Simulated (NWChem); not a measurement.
# Br2 (bromine): levels of theory compared

Aim: a comparison of 3 runs (HF/STO-3G, B3LYP/aug-cc-pVTZ, PBE0/aug-cc-pVTZ) of Br2 (bromine). The job is set up through an ASE script.

The results are computed with NWChem 7.3.0.

2 further runs of the same task are left out: 2 set aside as unsound or not needed. Runs told in other sessions of the task aren't counted.

**What is known from experiment.**

Measured properties of the free Br₂ molecule

All values concern gaseous Br₂, and all except those from [15] are compiled in reference works. The equilibrium bond length of the ground state, from molecular spectroscopy, is 228.10 pm [2]. The rotational constants are Bₑ = 0.082107 cm⁻¹ and B₀ = 0.081948 cm⁻¹ [6]. For ⁷⁹Br₂ the harmonic wavenumber ωₑ is 325.321 cm⁻¹ from molecular spectroscopy [2] and 325.26 ± 0.1 cm⁻¹ from resonance Raman scattering of the gas [7]. Another compiled harmonic value is 323.2 cm⁻¹ [8]. The isotopologue matters at this level, since ωₑ of ⁷⁹Br⁸¹Br lies about 2 cm⁻¹ below that of ⁷⁹Br₂.

The spectroscopic dissociation energy D₀ is 1.9707 eV [2]. Spin-orbit coupling stabilises the separated atoms more than the molecule and lowers this energy by roughly 0.3 eV, which is decisive for a calculation that omits it; zero-point motion takes off a further 0.02 eV. At 298 K the bond dissociation energy is given as 46.1 kcal/mol [1] and 193 kJ/mol [3], which agree after conversion.

The formation enthalpy of the gas is 30.91 kJ/mol at 298 K, relative to liquid bromine [4], and 10.922 ± 0.03 kcal/mol at 0 K [5], where the stable element is solid. Both therefore include the cohesion of a condensed phase.

The first ionisation potential is 10.52 eV [12], and the average dipole polarizability is 7.02 × 10⁻²⁴ cm³ [11].

Two Rydberg states were reached from the ground state by (2+1) REMPI in a supersonic jet in helium, at a rotational temperature of about 25 K. The v = 1 level of [²Π₁/₂]c 5d; 0g⁺ was excited at a two-photon energy of about 81405 cm⁻¹ [15]. For the v = 2 level of [²Π₃/₂]c 6d; 0g⁺ the one-photon energy was 40666.5 cm⁻¹ [15], and the transition takes two such photons. These are energies of single vibronic levels, not vertical excitation energies.

Two other bond lengths are 2.284 Å [10] and an average length of 2.286 Å [9]; the equilibrium length above is the one to compare with a calculated energy minimum.

The electron affinity is less certain. It is given as 2.6 eV [14] and 2.53 eV [13], the latter an older value that later measurements place slightly lower.

An absorption maximum of 483 nm is given for ⁷⁹Br₂ [7]. It belongs to the ³Π(0u⁺) component and is not the maximum of the visible band as a whole, which lies near 415 nm.

Sources

[1] a printed reference work, on bond dissociation energies of gaseous molecules
[2] a printed reference work, on vibration-rotation spectra and constants of diatomic molecules
[3] a printed reference work, on chemical bond energies of small molecules
[4] a printed reference work, on standard thermodynamic data and third law
[5] a printed reference work, on enthalpies of formation of small gas molecules
[6] a printed reference work, on rotational constants and moments of inertia of molecules
[7] a printed reference work, on resonance Raman spectroscopy of diatomic species
[8] a printed reference work, on vibrational spectra and constants of diatomic molecules
[9] a printed reference work, on bond lengths and bond energies of small molecules
[10] a printed reference work, on preparation and properties of halogen fluorides
[11] a printed reference work, on average electric dipole polarizabilities of molecules
[12] a printed reference work, on ionic radii, ionisation potentials and electron affinities
[13] a printed reference work, on electron affinities and ionization energies of molecules
[14] a printed reference work, on molecular dipole moments, polarizabilities and electron affinities
[15] "Predissociation Dynamics of Br2 in the [2Π1/2]c5d; 0g+ and [2Π3/2]c6d; 0g+ Rydberg States by Velocity Map Imaging Study" (2022, doi:10.1021/acsomega.2c02921)

This is context; the session makes no direct comparison.

## 1. The molecule

Br2 has 2 atoms, charge 0, and is taken as a singlet. As SMILES, `BrBr`. The Br1–Br2 distance was set to 2.966 Å, away from the relaxed value.

Bond lengths: Br1–Br2 2.966 Å.

## 2. A single-point energy at HF/STO-3G (run 1)

The input, run.py:

```python
from ase import Atoms
from ase.calculators.nwchem import NWChem

system = Atoms(['Br', 'Br'], positions=[
    [1.556768, -0.520624, 0.797632],
    [-0.972980, 0.325390, -0.498520],
])

calc = NWChem(
    label='input',
    theory='scf',
    memory='2200 mb',
    basis='STO-3G',
    basispar='spherical bse',
    scf={'nopen': '0', 'rhf': None, 'thresh': '1e-08', 'maxiter': '80'},
    task='energy',
)
system.calc = calc

e = system.get_potential_energy()
print(f"E = {e:.6f} eV")
print("dipole (e A):", system.get_dipole_moment().round(4))
```

Run with:

```bash
$ export ASE_NWCHEM_COMMAND="nwchem PREFIX.nwi > PREFIX.nwo"
$ python run.py
```

The program printed:

```text
E = -138484.879306 eV
dipole (e A): [-0.  0. -0.]
```

The calculator wrote input.nwi:

```
title "input"

permanent_dir input

scratch_dir input

start input

geometry units angstrom nocenter noautosym noautoz
  Br 1.5567679999999999e+00 -5.2062399999999998e-01 7.9763200000000001e-01
  Br -9.7297999999999996e-01 3.2539000000000001e-01 -4.9852000000000002e-01
end

memory 2200 mb

basis spherical bse noprint
   * library STO-3G
end

scf
  nopen 0
  rhf
  thresh 1e-08
  maxiter 80
end

task scf energy
```

input.nwo:

```text
Northwest Computational Chemistry Package (NWChem) 7.3.0
             --------------------------------------------------------

           Job information
           ---------------

    nwchem branch   = 7.3.0
    use scalapack   = T
    input           = input.nwi
    prefix          = input.
    data base       = input/input.db
    status          = startup
    nproc           =        1

           Memory information
           ------------------

[... 5 lines left out ...]
    hardfail = no
[... 88 lines left out ...]
         Quadratically convergent ROHF
[... 12 lines left out ...]
       Final RHF  results
[... 4 lines left out ...]
      Two-electron energy =   2252.148208238996
[... 45 lines left out ...]
                       ROHF Final Molecular Orbital Analysis
[... 110 lines left out ...]
       Multipole analysis of the density wrt the origin
       ------------------------------------------------

     L   x y z        total         open         nuclear
     -   - - -        -----         ----         -------
     0   0 0 0     -0.000000      0.000000     70.000000

     1   1 0 0     -0.000000      0.000000     38.611977
[... 8 lines of this table left out ...]
     2   0 0 2    -24.214302      0.000000    110.581095

 Task  times  cpu:        0.7s     wall:        0.7s
 Total times  cpu:        0.7s     wall:        0.7s
```

Wall time 1.8 s (1 thread of Intel Xeon at 2.60GHz (Ice Lake), shared host); peak memory 0.099 GiB.

## 3. The energy at B3LYP/aug-cc-pVTZ (run 2)

The input, run.py:

```python
from ase import Atoms
from ase.calculators.nwchem import NWChem

mol = Atoms(['Br', 'Br'], positions=[
    [1.556768, -0.520624, 0.797632],
    [-0.972980, 0.325390, -0.498520],
])

calc = NWChem(
    label='input',
    theory='dft',
    memory='2200 mb',
    basis='aug-cc-pVTZ',
    basispar='spherical bse',
    dft={'xc': 'b3lyp', 'mult': '1', 'grid': 'fine', 'convergence': 'energy 1e-08', 'iterations': '100', 'mulliken': None},
    task='energy',
)
mol.calc = calc

e = mol.get_potential_energy()
print(f"E = {e:.6f} eV")
print("dipole (e A):", mol.get_dipole_moment().round(4))
```

Run with:

```bash
$ export ASE_NWCHEM_COMMAND="nwchem PREFIX.nwi > PREFIX.nwo"
$ python run.py
```

The program printed:

```text
E = -140095.254512 eV
dipole (e A): [-0.  0. -0.]
```

The calculator wrote input.nwi:

```
title "input"

permanent_dir input

scratch_dir input

start input

geometry units angstrom nocenter noautosym noautoz
  Br 1.5567679999999999e+00 -5.2062399999999998e-01 7.9763200000000001e-01
  Br -9.7297999999999996e-01 3.2539000000000001e-01 -4.9852000000000002e-01
end

memory 2200 mb

basis spherical bse noprint
   * library aug-cc-pVTZ
end

dft
  xc b3lyp
  mult 1
  grid fine
  convergence energy 1e-08
  iterations 100
  mulliken
end

task dft energy
```

input.nwo:

```text
Northwest Computational Chemistry Package (NWChem) 7.3.0
             --------------------------------------------------------

           Job information
           ---------------

    nwchem branch   = 7.3.0
    use scalapack   = T
    input           = input.nwi
    prefix          = input.
    data base       = input/input.db
    status          = startup
    nproc           =        1

           Memory information
           ------------------

[... 5 lines left out ...]
    hardfail = no
[... 77 lines left out ...]
          Convergence on energy requested:  1.00D-08
[... 24 lines left out ...]
          Convergence Information
[... 30 lines left out ...]
 1-e energy   =   -7601.119319
[... 33 lines left out ...]
      One electron energy =    -7598.435776944646
[... 8 lines left out ...]
                       DFT Final Molecular Orbital Analysis
[... 877 lines left out ...]
     Multipole analysis of the density
     ---------------------------------

     L   x y z        total         alpha         beta         nuclear
     -   - - -        -----         -----         ----         -------
     0   0 0 0     -0.000000    -35.000000    -35.000000     70.000000

     1   1 0 0     -0.000014    -19.305996    -19.305996     38.611977
[... 8 lines of this table left out ...]
     2   0 0 2    -27.206291    -68.893693    -68.893693    110.581095

 Task  times  cpu:      264.8s     wall:      264.8s
 Total times  cpu:      264.9s     wall:      264.9s
```

Wall time 4.4 min (1 thread of Intel Xeon at 2.60GHz (Ice Lake), shared host); peak memory 0.12 GiB.

## 4. The energy at PBE0/aug-cc-pVTZ (run 3)

The input, input.xyz:

```xyz
2
Br2
Br     1.556768    -0.520624     0.797632
Br    -0.972980     0.325390    -0.498520
```

The input, run.py:

```python
from ase.io import read
from ase.calculators.nwchem import NWChem

mol = read('input.xyz')

calc = NWChem(
    label='input',
    theory='dft',
    memory='2200 mb',
    basis='aug-cc-pVTZ',
    basispar='spherical bse',
    dft={'xc': 'pbe0', 'mult': '1', 'grid': 'fine', 'convergence': 'energy 1e-08', 'iterations': '100', 'mulliken': None},
    task='energy',
)
mol.calc = calc

e = mol.get_potential_energy()
print(f"E = {e:.6f} eV")
print("dipole (e A):", mol.get_dipole_moment().round(4))
```

Run with:

```bash
$ export ASE_NWCHEM_COMMAND="nwchem PREFIX.nwi > PREFIX.nwo"
$ python run.py
```

The program printed:

```text
E = -140077.205735 eV
dipole (e A): [ 0. -0.  0.]
```

The calculator wrote input.nwi:

```
title "input"

permanent_dir input

scratch_dir input

start input

geometry units angstrom nocenter noautosym noautoz
  Br 1.5567679999999999e+00 -5.2062399999999998e-01 7.9763200000000001e-01
  Br -9.7297999999999996e-01 3.2539000000000001e-01 -4.9852000000000002e-01
end

memory 2200 mb

basis spherical bse noprint
   * library aug-cc-pVTZ
end

dft
  xc pbe0
  mult 1
  grid fine
  convergence energy 1e-08
  iterations 100
  mulliken
end

task dft energy
```

input.nwo:

```text
Northwest Computational Chemistry Package (NWChem) 7.3.0
             --------------------------------------------------------

           Job information
           ---------------

    nwchem branch   = 7.3.0
    use scalapack   = T
    input           = input.nwi
    prefix          = input.
    data base       = input/input.db
    status          = startup
    nproc           =        1

           Memory information
           ------------------

[... 5 lines left out ...]
    hardfail = no
[... 77 lines left out ...]
          Convergence on energy requested:  1.00D-08
[... 23 lines left out ...]
          Convergence Information
[... 30 lines left out ...]
 1-e energy   =   -7601.119319
[... 35 lines left out ...]
      One electron energy =    -7598.718243406328
[... 8 lines left out ...]
                       DFT Final Molecular Orbital Analysis
[... 877 lines left out ...]
     Multipole analysis of the density
     ---------------------------------

     L   x y z        total         alpha         beta         nuclear
     -   - - -        -----         -----         ----         -------
     0   0 0 0     -0.000000    -35.000000    -35.000000     70.000000

     1   1 0 0      0.000002    -19.305988    -19.305988     38.611977
[... 8 lines of this table left out ...]
     2   0 0 2    -27.044262    -68.812678    -68.812678    110.581095

 Task  times  cpu:      240.1s     wall:      240.1s
 Total times  cpu:      240.1s     wall:      240.1s
```

Wall time 4 min (1 thread of Intel Xeon at 2.60GHz (Ice Lake), shared host); peak memory 0.13 GiB.

## 5. The series

```
run              level  iteration cap  module   energy (Eh)  dipole moment (D)  HOMO energy (eV)  LUMO energy (eV)  wall time
  1          HF/STO-3G             80     scf  -5089.225488               0.00             -8.76              0.06      1.8 s
  2  B3LYP/aug-cc-pVTZ            100     dft  -5148.405685               0.00             -8.60             -6.60    4.4 min
  3   PBE0/aug-cc-pVTZ            100     dft  -5147.742405               0.00             -8.87             -6.43      4 min
```

## 6. Summary of results

```
            quantity           value
 run 3: total energy  -5147.74240 Eh
run 3: dipole moment          0.00 D
  run 3: HOMO energy        -8.87 eV
  run 3: LUMO energy        -6.43 eV
run 3: HOMO–LUMO gap         2.44 eV
```

The HOMO–LUMO gap runs from 2.00 eV (B3LYP/aug-cc-pVTZ) to 8.82 eV (HF/STO-3G). The two ends differ in method and basis. Totals of different functionals can't be ranked against each other. In run 1 the basis is minimal, so the values are rough. All runs together took 8.5 min, the longest 4.4 min.
